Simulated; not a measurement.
# A point defect in GaAs: Si on a Ga site, part 2 of 3

Aim: make a Si on a Ga site in a supercell of 54 atoms of GaAs, relax it, in the charges +1, 0, and find its formation energy, moment and surroundings.

DFT LDA, scalar-relativistic, plane waves, PAW.

## (7) Dielectric tensors of the host

Contents of input.yaml:

```yaml
crystal:
  lattice:
    - [0.0, 2.8016907855, 2.8016907855]
    - [2.8016907855, 0.0, 2.8016907855]
    - [2.8016907855, 2.8016907855, 0.0]
  atoms:
    - { symbol: Ga, position: [0.0, 0.0, 0.0] }
    - { symbol: As, position: [0.75, 0.75, 0.75] }
basis:
  ecutwfc: 420
kpoints:
  mp_grid: { grid: [8, 8, 8] }
hamiltonian:
  xc: lda
scf:
  occupations: { method: fixed }
output: {}
phonons:
  method: dfpt
  dielectric: true
  rigid_motions: translations
```

Run with:

```console
$ dft run input.yaml --threads 8 --pin off --max-ram 20480MiB --backend cpu --events-out ev --progress --plain --runs-dir out
```

What it wrote:

```text
Warning: RAYON_NUM_THREADS=8 ignored (pool sized by the plan → 8); use --threads N
Engine: dft, x86_64-unknown-linux-gnu
Pseudopotentials: kind: paw
Pseudopotential: Ga, paw, valence charge 13, recommended cutoff 420 eV (normal), Ga.paw
Pseudopotential: As, paw, valence charge 15, recommended cutoff 420 eV (normal), As.paw
Functional definition: SPW92
  exchange = slater_x
  correlation = pw_c
Crystal: 2 atoms, lattice volume = 43.984 Å³
Basis set: ecut = 420 eV, 869 PW (Γ), exchange–correlation on 54×54×54 points (8 copies of the dense FFT grid, shifted against one another)
Bands: 18, of which v1, the nominal top of the filled ones, is band 14 counted from 1 (13 counted from 0)
Symmetry: 24 space group operations
k-points: 95 of 512 (irreducible under 4 space group operations, time reversal used)
Non-local potential: Ga, projectors of the file, l = 0: 2, l = 1: 2, l = 2: 3, l = 3: 1
Non-local potential: As, projectors of the file, l = 0: 2, l = 1: 2, l = 2: 3, l = 3: 1
PAW form: soft (Blöchl's): semilocal exchange-correlation on the pseudo side does not see the compensation charge
PAW frozen core: Ga, regenerated for the run's functional, and the local potential with it (the file was generated under x = pbe(κ = 0.804, μ = 0.2195149727645171), c = pbe(β = 0.06672455060314922))
PAW frozen core: As, regenerated for the run's functional, and the local potential with it (the file was generated under x = pbe(κ = 0.804, μ = 0.2195149727645171), c = pbe(β = 0.06672455060314922))
PAW one-centre angular grid: Ga, 590 points (default); XC on 64 Gauss nodes
PAW one-centre angular grid: As, 590 points (default); XC on 64 Gauss nodes
Initial density: superposition of atomic densities (neutral atoms: chi_scale 0, normalization atom), corrected by the library's trained network
Initial wavefunctions: pseudopotential atomic-orbital guess
Functional: x = slater, c = lda
SCF iter   1: F=—  HF=-8481.295364 eV  |F-HF|=—  |Δ(HF+E_count)|=         —  Δρ=5.04e-3  dr2=7.10e-3  ethr=1.77e-3  ⟨swp⟩=4.8  Hψ=7277  notcnv=0  defer=162
preconditioner: auto → none  [insulator: Δε(μ)=0.459 eV  Ē_g=15.599 eV  n_scr=14 (ndim 8)  ℏωp=23.8 eV  f_vac=0.078  ε∞_Penn≈3.3]
SCF iter   2: F=—  HF=-8481.292457 eV  |F-HF|=—  |Δ(HF+E_count)|=   2.91e-3  Δρ=2.51e-3  dr2=1.04e-3  ethr=2.54e-5  ⟨swp⟩=2.9  Hψ=3915  notcnv=0  defer=180
SCF iter   3: F=—  HF=-8481.292387 eV  |F-HF|=—  |Δ(HF+E_count)|=   7.00e-5  Δρ=6.91e-4  dr2=1.85e-4  ethr=3.71e-6  ⟨swp⟩=2.0  Hψ=2765  notcnv=0  defer=180
SCF iter   4: F=—  HF=-8481.292308 eV  |F-HF|=—  |Δ(HF+E_count)|=   7.86e-5  Δρ=2.57e-4  dr2=1.24e-5  ethr=6.60e-7  ⟨swp⟩=2.0  Hψ=2765  notcnv=0  defer=180
SCF iter   5: F=—  HF=-8481.292306 eV  |F-HF|=—  |Δ(HF+E_count)|=   1.90e-6  Δρ=1.56e-5  dr2=8.77e-8  ethr=4.42e-8  ⟨swp⟩=2.0  Hψ=2201  notcnv=0  defer=1
SCF iter   6: F=—  HF=-8481.292303 eV  |F-HF|=—  |Δ(HF+E_count)|=   3.17e-6  Δρ=4.12e-6  dr2=3.93e-9  ethr=3.13e-10  ⟨swp⟩=2.0  Hψ=2579  notcnv=0
SCF iter   7: F=—  HF=-8481.292303 eV  |F-HF|=—  |Δ(HF+E_count)|=  8.68e-10  Δρ=4.72e-7  dr2=4.78e-11  ethr=1.00e-12  ⟨swp⟩=5.9  Hψ=10269  notcnv=0
SCF iter   8: F=-8481.292303 eV  HF=-8481.292303 eV  |F-HF|=1.82e-12  |Δ(HF+E_count)|=  5.09e-11  Δρ=4.44e-8  dr2=4.82e-13  ethr=1.00e-12  ⟨swp⟩=5.4  Hψ=7441  notcnv=0
SCF 1 converged in 8 iterations: F = -8481.292303 eV  dr2 = 4.82e-13
DFPT response loops at Γ: preconditioner auto → none (the input reference at scf.mixing.eps_inf says where Resta's filter doesn't serve); β = 0.50; Broyden in place of MSR1
── the response to a field inside a basis, on 10×10×10 k-points: an SCF that follows is theirs, and a resumed run solves both again ──
Bands: 15, of which v1, the nominal top of the filled ones, is band 14 counted from 1 (13 counted from 0)
k-points: 110
[... 2 lines left out ...]
Eigensolver: Dense (110 Hₖ)
[... 5 lines left out ...]
SCF 1 converged in 4 iterations: F = -8481.295912 eV  dr2 = 1.53e-8
DFPT response loops at Γ: mixed as the last ones told, above
WARN: field response: ε∞ stands inside a basis, on 10×10×10 points; the force constants stand on the 8×8×8 k-mesh, whose period is 8.76 times the interband length at k = (0.0000, 0.0000, 0.0000), direct gap 0.485 eV, under 14: take them and everything formed from them as unconverged, and compare with a denser kpoints.mp_grid
SCF converged after 8 iterations
Free energy (F): -8481.292303 eV
Harris-Foulkes:  -8481.292303 eV  (|F-HF|=1.82e-12)
Internal energy: -8481.292303 eV  (E = F + TS)
E sigma→0 (E₀):  -8481.292303 eV
Fermi energy:    8.240420 eV
--- Per-component energies (eV) ---
  E_band       = -314.981716
  E_kinetic    = 220.951556
  E_local      = -3887.832290  (includes V_loc(G=0)·N_el)
  E_nonlocal   = -238.556982
  E_hartree    = 1958.306124
  E_xc         = -148.314450
  E_vxc        = -138.899836  (∫ρ·V_xc dr)
  E_paw        = -3666.687472  (= ΣΔE_a)
  E_vpaw       = -187.256343  (= ΣTr[D̂ρ^β])
  E_aug_tail   = -0.000107  (compensation charges beyond the density's cutoff)
  E_ewald      = -2722.962392
  E_core_change = 3.803710  (= ΣΔE_core)
  E_smearing   = -0.000000  (= −TS)
  E_closure    = 0.000000  (closes the sum)
  Σ components = -8481.292303   (vs F -8481.292303, Δ=0.00e0)
--- Band table (eV; the first three rows and the last of 95) ---
  k-point 0: bands = ["-27.0836", "-27.0836", "-27.0836", "-27.0725", "-27.0725", "-6.7114", "-6.7114", "-6.7114", "-6.6266", "-6.6266", "-4.7378", "8.2404", "8.2404", "8.2404", "8.7255", "11.9337", "11.9337", "11.9337"]
  k-point 1: bands = ["-27.0835", "-27.0834", "-27.0834", "-27.0725", "-27.0725", "-6.7266", "-6.7075", "-6.7075", "-6.6269", "-6.6269", "-4.5483", "6.2183", "7.9927", "7.9927", "9.8076", "12.2936", "12.2936", "12.4007"]
  k-point 2: bands = ["-27.0834", "-27.0831", "-27.0831", "-27.0724", "-27.0724", "-6.7596", "-6.6991", "-6.6991", "-6.6264", "-6.6264", "-4.0191", "3.9863", "7.5334", "7.5334", "9.6293", "12.8209", "12.8209", "14.1856"]
  k-point 94: bands = ["-27.0833", "-27.0828", "-27.0815", "-27.0727", "-27.0718", "-6.8195", "-6.6773", "-6.6637", "-6.6384", "-6.6230", "-2.0631", "1.4376", "4.5570", "4.7475", "12.8925", "12.9008", "13.6266", "14.2074"]
--- Phonons (Γ-DFPT): 2 representative perturbations + reference, on 95 of 512 k-points (Σ response iterations 6) ---
  k mesh reduced under 4 symmetry operations, with k and −k counted as one. Each operation leaves every solved perturbation unchanged. A smaller set is not considered because the run solves the response to a homogeneous field
  ASR residual: 4.513e-5 → 0.000e0 eV/Å²; symmetrization residual: 5.272e-6 eV/Å²
  ASR residual per site (eV/Å²): 4.51e-5 3.48e-5
  Γ frequencies (cm⁻¹): 0.00 0.00 0.00 268.90 268.90 268.90
  ε∞ (high-frequency dielectric tensor):
       14.004359    -0.000000    -0.000000
       -0.000000    14.004359     0.000000
       -0.000000     0.000000    14.004359
  ε⁰ (static dielectric tensor: ions relaxed, cell fixed):
       15.825606    -0.000000    -0.000000
       -0.000000    15.825606     0.000000
       -0.000000     0.000000    15.825606
  ε⁰ − ε∞ (ionic part):
        1.821247    -0.000000    -0.000000
       -0.000000     1.821247     0.000000
       -0.000000     0.000000     1.821247
  softest optical mode at Γ: 268.90 cm⁻¹; the repairs (sum rule, projections) moved no ω² at Γ by more than (0.55 cm⁻¹)²
  Born effective charges Z* (e; rows j = field, columns β = displacement):
    site 0:
         2.06185    0.00000    0.00000
        -0.00000    2.06185    0.00000
        -0.00000    0.00000    2.06185
    site 1:
        -2.06185   -0.00000   -0.00000
         0.00000   -2.06185   -0.00000
         0.00000   -0.00000   -2.06185
  Z* charge neutrality: 4.057e-5 e pre-enforcement
  solved inside a basis spanned on kpoints, on 10×10×10 k-points transformed towards the longest dipole: ε∞ is read to err by 4.0e-2, Z* by 1.6e-2 e (field_mesh: kpoints solves on kpoints); Z* is corrected for what the basis lacks
  optical modes at Γ without the LO–TO term, one row a degenerate level:
      ω (cm⁻¹)  modes    IR ((D/Å)²/amu)
        268.90      3             8.1474
  optical modes at Γ + LO–TO along q̂ = [1.0000, 0.0000, 0.0000]:
      ω (cm⁻¹)  modes    IR ((D/Å)²/amu)
        268.90      2             5.4316
        285.86      1             2.7158
  optical modes at Γ + LO–TO along q̂ = [0.0000, 1.0000, 0.0000]:
      ω (cm⁻¹)  modes    IR ((D/Å)²/amu)
        268.90      2             5.4316
        285.86      1             2.7158
  optical modes at Γ + LO–TO along q̂ = [0.0000, 0.0000, 1.0000]:
      ω (cm⁻¹)  modes    IR ((D/Å)²/amu)
        268.90      2             5.4316
        285.86      1             2.7158
```

Run time: 47 s. Hardware: 8 threads of Intel Xeon at 2.50GHz (Skylake/Cascade Lake), shared host; peak memory 0.74 GiB.

The static tensor (mean 15.83) goes into the defect inputs, where it screens the image charges.

## (8) Host supercell without the defect

Contents of input.yaml:

```yaml
crystal:
  lattice:
    - [8.4050723565, 0.0, 8.4050723565]
    - [8.4050723565, 8.4050723565, 0.0]
    - [0.0, 8.4050723565, 8.4050723565]
  atoms:
    - { symbol: Ga, position: [0.0, 0.0, 0.0] }
    - { symbol: Ga, position: [0.0, 0.3333333333, 0.0] }
    - { symbol: Ga, position: [0.0, 0.6666666667, 0.0] }
    - { symbol: Ga, position: [0.3333333333, 0.0, 0.0] }
    - { symbol: Ga, position: [0.3333333333, 0.3333333333, 0.0] }
    - { symbol: Ga, position: [0.3333333333, 0.6666666667, 0.0] }
    - { symbol: Ga, position: [0.6666666667, 0.0, 0.0] }
    - { symbol: Ga, position: [0.6666666667, 0.3333333333, 0.0] }
    - { symbol: Ga, position: [0.6666666667, 0.6666666667, 0.0] }
    - { symbol: Ga, position: [0.0, 0.0, 0.3333333333] }
    - { symbol: Ga, position: [0.0, 0.3333333333, 0.3333333333] }
    - { symbol: Ga, position: [0.0, 0.6666666667, 0.3333333333] }
    - { symbol: Ga, position: [0.3333333333, 0.0, 0.3333333333] }
    - { symbol: Ga, position: [0.3333333333, 0.3333333333, 0.3333333333] }
    - { symbol: Ga, position: [0.3333333333, 0.6666666667, 0.3333333333] }
    - { symbol: Ga, position: [0.6666666667, 0.0, 0.3333333333] }
    - { symbol: Ga, position: [0.6666666667, 0.3333333333, 0.3333333333] }
    - { symbol: Ga, position: [0.6666666667, 0.6666666667, 0.3333333333] }
    - { symbol: Ga, position: [0.0, 0.0, 0.6666666667] }
    - { symbol: Ga, position: [0.0, 0.3333333333, 0.6666666667] }
    - { symbol: Ga, position: [0.0, 0.6666666667, 0.6666666667] }
    - { symbol: Ga, position: [0.3333333333, 0.0, 0.6666666667] }
    - { symbol: Ga, position: [0.3333333333, 0.3333333333, 0.6666666667] }
    - { symbol: Ga, position: [0.3333333333, 0.6666666667, 0.6666666667] }
    - { symbol: Ga, position: [0.6666666667, 0.0, 0.6666666667] }
    - { symbol: Ga, position: [0.6666666667, 0.3333333333, 0.6666666667] }
    - { symbol: Ga, position: [0.6666666667, 0.6666666667, 0.6666666667] }
    - { symbol: As, position: [0.25, 0.25, 0.25] }
    - { symbol: As, position: [0.25, 0.5833333333, 0.25] }
    - { symbol: As, position: [0.25, 0.9166666667, 0.25] }
    - { symbol: As, position: [0.5833333333, 0.25, 0.25] }
    - { symbol: As, position: [0.5833333333, 0.5833333333, 0.25] }
    - { symbol: As, position: [0.5833333333, 0.9166666667, 0.25] }
    - { symbol: As, position: [0.9166666667, 0.25, 0.25] }
    - { symbol: As, position: [0.9166666667, 0.5833333333, 0.25] }
    - { symbol: As, position: [0.9166666667, 0.9166666667, 0.25] }
    - { symbol: As, position: [0.25, 0.25, 0.5833333333] }
    - { symbol: As, position: [0.25, 0.5833333333, 0.5833333333] }
    - { symbol: As, position: [0.25, 0.9166666667, 0.5833333333] }
    - { symbol: As, position: [0.5833333333, 0.25, 0.5833333333] }
    - { symbol: As, position: [0.5833333333, 0.5833333333, 0.5833333333] }
    - { symbol: As, position: [0.5833333333, 0.9166666667, 0.5833333333] }
    - { symbol: As, position: [0.9166666667, 0.25, 0.5833333333] }
    - { symbol: As, position: [0.9166666667, 0.5833333333, 0.5833333333] }
    - { symbol: As, position: [0.9166666667, 0.9166666667, 0.5833333333] }
    - { symbol: As, position: [0.25, 0.25, 0.9166666667] }
    - { symbol: As, position: [0.25, 0.5833333333, 0.9166666667] }
    - { symbol: As, position: [0.25, 0.9166666667, 0.9166666667] }
    - { symbol: As, position: [0.5833333333, 0.25, 0.9166666667] }
    - { symbol: As, position: [0.5833333333, 0.5833333333, 0.9166666667] }
    - { symbol: As, position: [0.5833333333, 0.9166666667, 0.9166666667] }
    - { symbol: As, position: [0.9166666667, 0.25, 0.9166666667] }
    - { symbol: As, position: [0.9166666667, 0.5833333333, 0.9166666667] }
    - { symbol: As, position: [0.9166666667, 0.9166666667, 0.9166666667] }
basis:
  ecutwfc: 420
  xc_grid: 2
kpoints:
  mp_grid: { grid: [2, 2, 2], shift: [0.0, 0.0, 0.0] }
hamiltonian:
  xc: lda
scf:
  occupations: { method: gaussian, width: 0.02 }
output:
  forces: true
  stress: true
  eigenvalues: true
  write_density: true
  write_potential: true
  elf: true
  volumetric_format: npy
```

Run with:

```console
$ dft run input.yaml --threads 8 --pin off --max-ram 20480MiB --backend cpu --events-out ev --progress --plain --runs-dir out
```

What it wrote, shortened:

```text
Warning: RAYON_NUM_THREADS=8 ignored (pool sized by the plan → 8); use --threads N
[...]
[... 4 set-up lines as earlier in the session ...]
[...]
Crystal: 54 atoms, lattice volume = 1187.557 Å³
[...]
  atom   4  Ga     0.00000000     0.00000000    -0.00000000
  atom   5  Ga     0.00000000     0.00000000    -0.00000000
  atom   6  Ga     0.00000000     0.00000000     0.00000000
  atom   7  Ga     0.00000000     0.00000000     0.00000000
  atom   8  Ga     0.00000000     0.00000000     0.00000000
[...]
--- Stress (GPa, compression-positive) ---
       -0.046649      -0.000000       0.000000
        0.000000      -0.046649       0.000000
       -0.000000      -0.000000      -0.046649
  P = ⅓ Tr σ = -0.0466 GPa (-0.466 kbar)
--- Band table (eV) ---
[...]
```

It took 50 s on 8 threads of Intel Xeon at 2.50GHz (Skylake/Cascade Lake), shared host; peak memory 6.7 GiB.

Density in a lattice plane of the grid's cell (edges 11.89 and 11.89 Å, at 0.000 of the third edge), which holds Ga.

Ten even steps from '0' (0.03 e/Å³) to '9' (52.25 e/Å³):
```
000000000000000000000000
000000000000000000000000
000000000000000000000000
000000000000000000000000
000000000000000000000000
100000011000000110000001
610000006100000061000000
000000000000000000000000
000000000000000000000000
000000000000000000000000
000000000000000000000000
000000000000000000000000
600000016000000160000001
110000001100000011000000
000000000000000000000000
000000000000000000000000
000000000000000000000000
000000000000000000000000
000000000000000000000000
910000019100000191000001
```
Columns run along the first of these edges and rows up along the second, over one cell in 24 and 20 even steps from the bottom left corner. Atoms in the plane (fractional): Ga at (0.00, 0.00), Ga at (0.33, 0.00), Ga at (0.67, 0.00), Ga at (0.00, 0.33), Ga at (0.33, 0.33), Ga at (0.67, 0.33), Ga at (0.00, 0.67), Ga at (0.33, 0.67), Ga at (0.67, 0.67).

ELF in the same plane.

Values, 12 rows by 12 columns:
```
0.30 0.30 0.68 0.68 0.30 0.30 0.68 0.68 0.30 0.30 0.68 0.68
0.51 0.09 0.51 0.68 0.51 0.09 0.51 0.68 0.51 0.09 0.51 0.68
0.29 0.09 0.09 0.30 0.29 0.09 0.09 0.30 0.30 0.09 0.09 0.30
0.48 0.30 0.51 0.29 0.45 0.31 0.50 0.31 0.40 0.30 0.51 0.30
0.31 0.30 0.68 0.68 0.31 0.30 0.68 0.68 0.31 0.30 0.68 0.68
0.50 0.09 0.51 0.68 0.50 0.09 0.51 0.68 0.50 0.09 0.51 0.68
0.31 0.09 0.09 0.30 0.31 0.09 0.09 0.30 0.31 0.09 0.09 0.30
0.48 0.30 0.51 0.30 0.40 0.31 0.50 0.31 0.45 0.29 0.51 0.30
0.29 0.30 0.68 0.68 0.30 0.30 0.68 0.68 0.29 0.30 0.68 0.68
0.51 0.09 0.51 0.68 0.51 0.09 0.51 0.68 0.51 0.09 0.51 0.68
0.30 0.09 0.09 0.30 0.30 0.09 0.09 0.30 0.30 0.09 0.09 0.30
0.51 0.30 0.51 0.29 0.48 0.31 0.50 0.31 0.48 0.29 0.51 0.30
```
Columns run along the first of these edges and rows up along the second, over one cell in 12 and 12 even steps from the bottom left corner. Atoms in the plane (fractional): Ga at (0.00, 0.00), Ga at (0.33, 0.00), Ga at (0.67, 0.00), Ga at (0.00, 0.33), Ga at (0.33, 0.33), Ga at (0.67, 0.33), Ga at (0.00, 0.67), Ga at (0.33, 0.67), Ga at (0.67, 0.67).

Both are smooth fields of the valence electrons: close to the nuclei they are not physical.

Maxima of ELF outside the ion cores: 0.77 on the As–Ga line, 1.1 Å from As.

The supercell's rows, in vectors of the relaxed cell: 0 3 0; 0 0 3; 3 0 0.

## (9) Making the defect

The atom at (0.000, 0.000, 0.000) of the supercell is replaced. A small random displacement (spread 0.06 Å) lets the symmetry of the site break. Its neighbours are 4 As at 2.43 Å.

## (10) Charge state 0

Changes to input.yaml since step 8:

```diff
@@ -6,3 +6,3 @@
   atoms:
-    - { symbol: Ga, position: [0.0, 0.0, 0.0] }
+    - { symbol: Si, position: [0.0130402731, -0.0052167393, -0.0034577997], spin: 0.2 }
     - { symbol: Ga, position: [0.0, 0.3333333333, 0.0] }
@@ -41,3 +41,3 @@
     - { symbol: As, position: [0.9166666667, 0.5833333333, 0.25] }
-    - { symbol: As, position: [0.9166666667, 0.9166666667, 0.25] }
+    - { symbol: As, position: [0.9142337532, 0.91913618, 0.2466722358], spin: 0.2 }
     - { symbol: As, position: [0.25, 0.25, 0.5833333333] }
@@ -53,3 +53,3 @@
     - { symbol: As, position: [0.25, 0.5833333333, 0.9166666667] }
-    - { symbol: As, position: [0.25, 0.9166666667, 0.9166666667] }
+    - { symbol: As, position: [0.2357635974, 0.9187622889, 0.9199473896], spin: 0.2 }
     - { symbol: As, position: [0.5833333333, 0.25, 0.9166666667] }
@@ -57,5 +57,13 @@
     - { symbol: As, position: [0.5833333333, 0.9166666667, 0.9166666667] }
-    - { symbol: As, position: [0.9166666667, 0.25, 0.9166666667] }
+    - { symbol: As, position: [0.9216524103, 0.2483906877, 0.9134115886], spin: 0.2 }
     - { symbol: As, position: [0.9166666667, 0.5833333333, 0.9166666667] }
-    - { symbol: As, position: [0.9166666667, 0.9166666667, 0.9166666667] }
+    - { symbol: As, position: [0.9307370963, 0.9230968534, 0.9059688932], spin: 0.2 }
+  host:
+    lattice:
+      - [0.0, 2.8016907855, 2.8016907855]
+      - [2.8016907855, 0.0, 2.8016907855]
+      - [2.8016907855, 2.8016907855, 0.0]
+    atoms:
+      - { symbol: Ga, position: [0.0, 0.0, 0.0] }
+      - { symbol: As, position: [0.75, 0.75, 0.75] }
 basis:
@@ -71,4 +79,8 @@
   forces: true
-  stress: true
+  stress: false
   eigenvalues: true
+  populations: true
+  charged_corrections:
+    defect_position: [0.0, 0.0, 0.0]
+    epsilon: [[15.8256, 0.0, 0.0], [0.0, 15.8256, 0.0], [0.0, 0.0, 15.8256]]
   write_density: true
@@ -77 +89,7 @@
   volumetric_format: npy
+magnetization:
+  spin_polarized: true
+relax:
+  adjacent_minimum: "off"
+  f_tol: 0.025
+  max_steps: 45
```

Run with:

```console
$ dft run input.yaml --threads 8 --pin off --max-ram 20480MiB --backend cpu --events-out ev --progress --plain --runs-dir out
```

What it wrote, shortened:

```text
Warning: RAYON_NUM_THREADS=8 ignored (pool sized by the plan → 8); use --threads N
[...]
[... 1 set-up line as earlier in the session ...]
Pseudopotential: Si, paw, valence charge 4, recommended cutoff 420 eV (normal), Si.paw
[... 3 set-up lines as earlier in the session ...]
[...]
Crystal: 54 atoms, lattice volume = 1187.557 Å³
[...]
WARN: the starting moments were not kept: the SCF closed with an absolute magnetisation of 1.3e-3 μB, where they sum to 1 μB in size (5 sites). That is at most 0.1 of that sum. Measured as dr2_m measures the in/out step, that magnetisation stands 1.4e-8 eV from none, at or under the [...]
Free energy (F): -225894.891257 eV
[...]
E sigma→0 (E₀):  -225894.889009 eV
Entropy (-TS):   -0.004495 eV (-0.083 meV/atom)
Fermi energy:    9.038815 eV
[...]
--- Forces (eV/Å), atoms counted from 1 ---
  atom   1  Si    -0.00202386     0.00476363    -0.00377470
  atom   2  Ga    -0.00376489     0.00169224    -0.00332097
  atom   3  Ga    -0.00261758     0.00372856    -0.00200907
  atom   4  Ga    -0.00102916    -0.00306357    -0.00296933
  atom   5  Ga    -0.00349576     0.00162945    -0.00089945
  atom   6  Ga     0.00223541    -0.00016349    -0.00183137
  atom   7  Ga     0.00055377    -0.00182545     0.00347076
  atom   8  Ga     0.00332980    -0.00242731     0.00025095
```

(Part 2 of 3 ends here.)
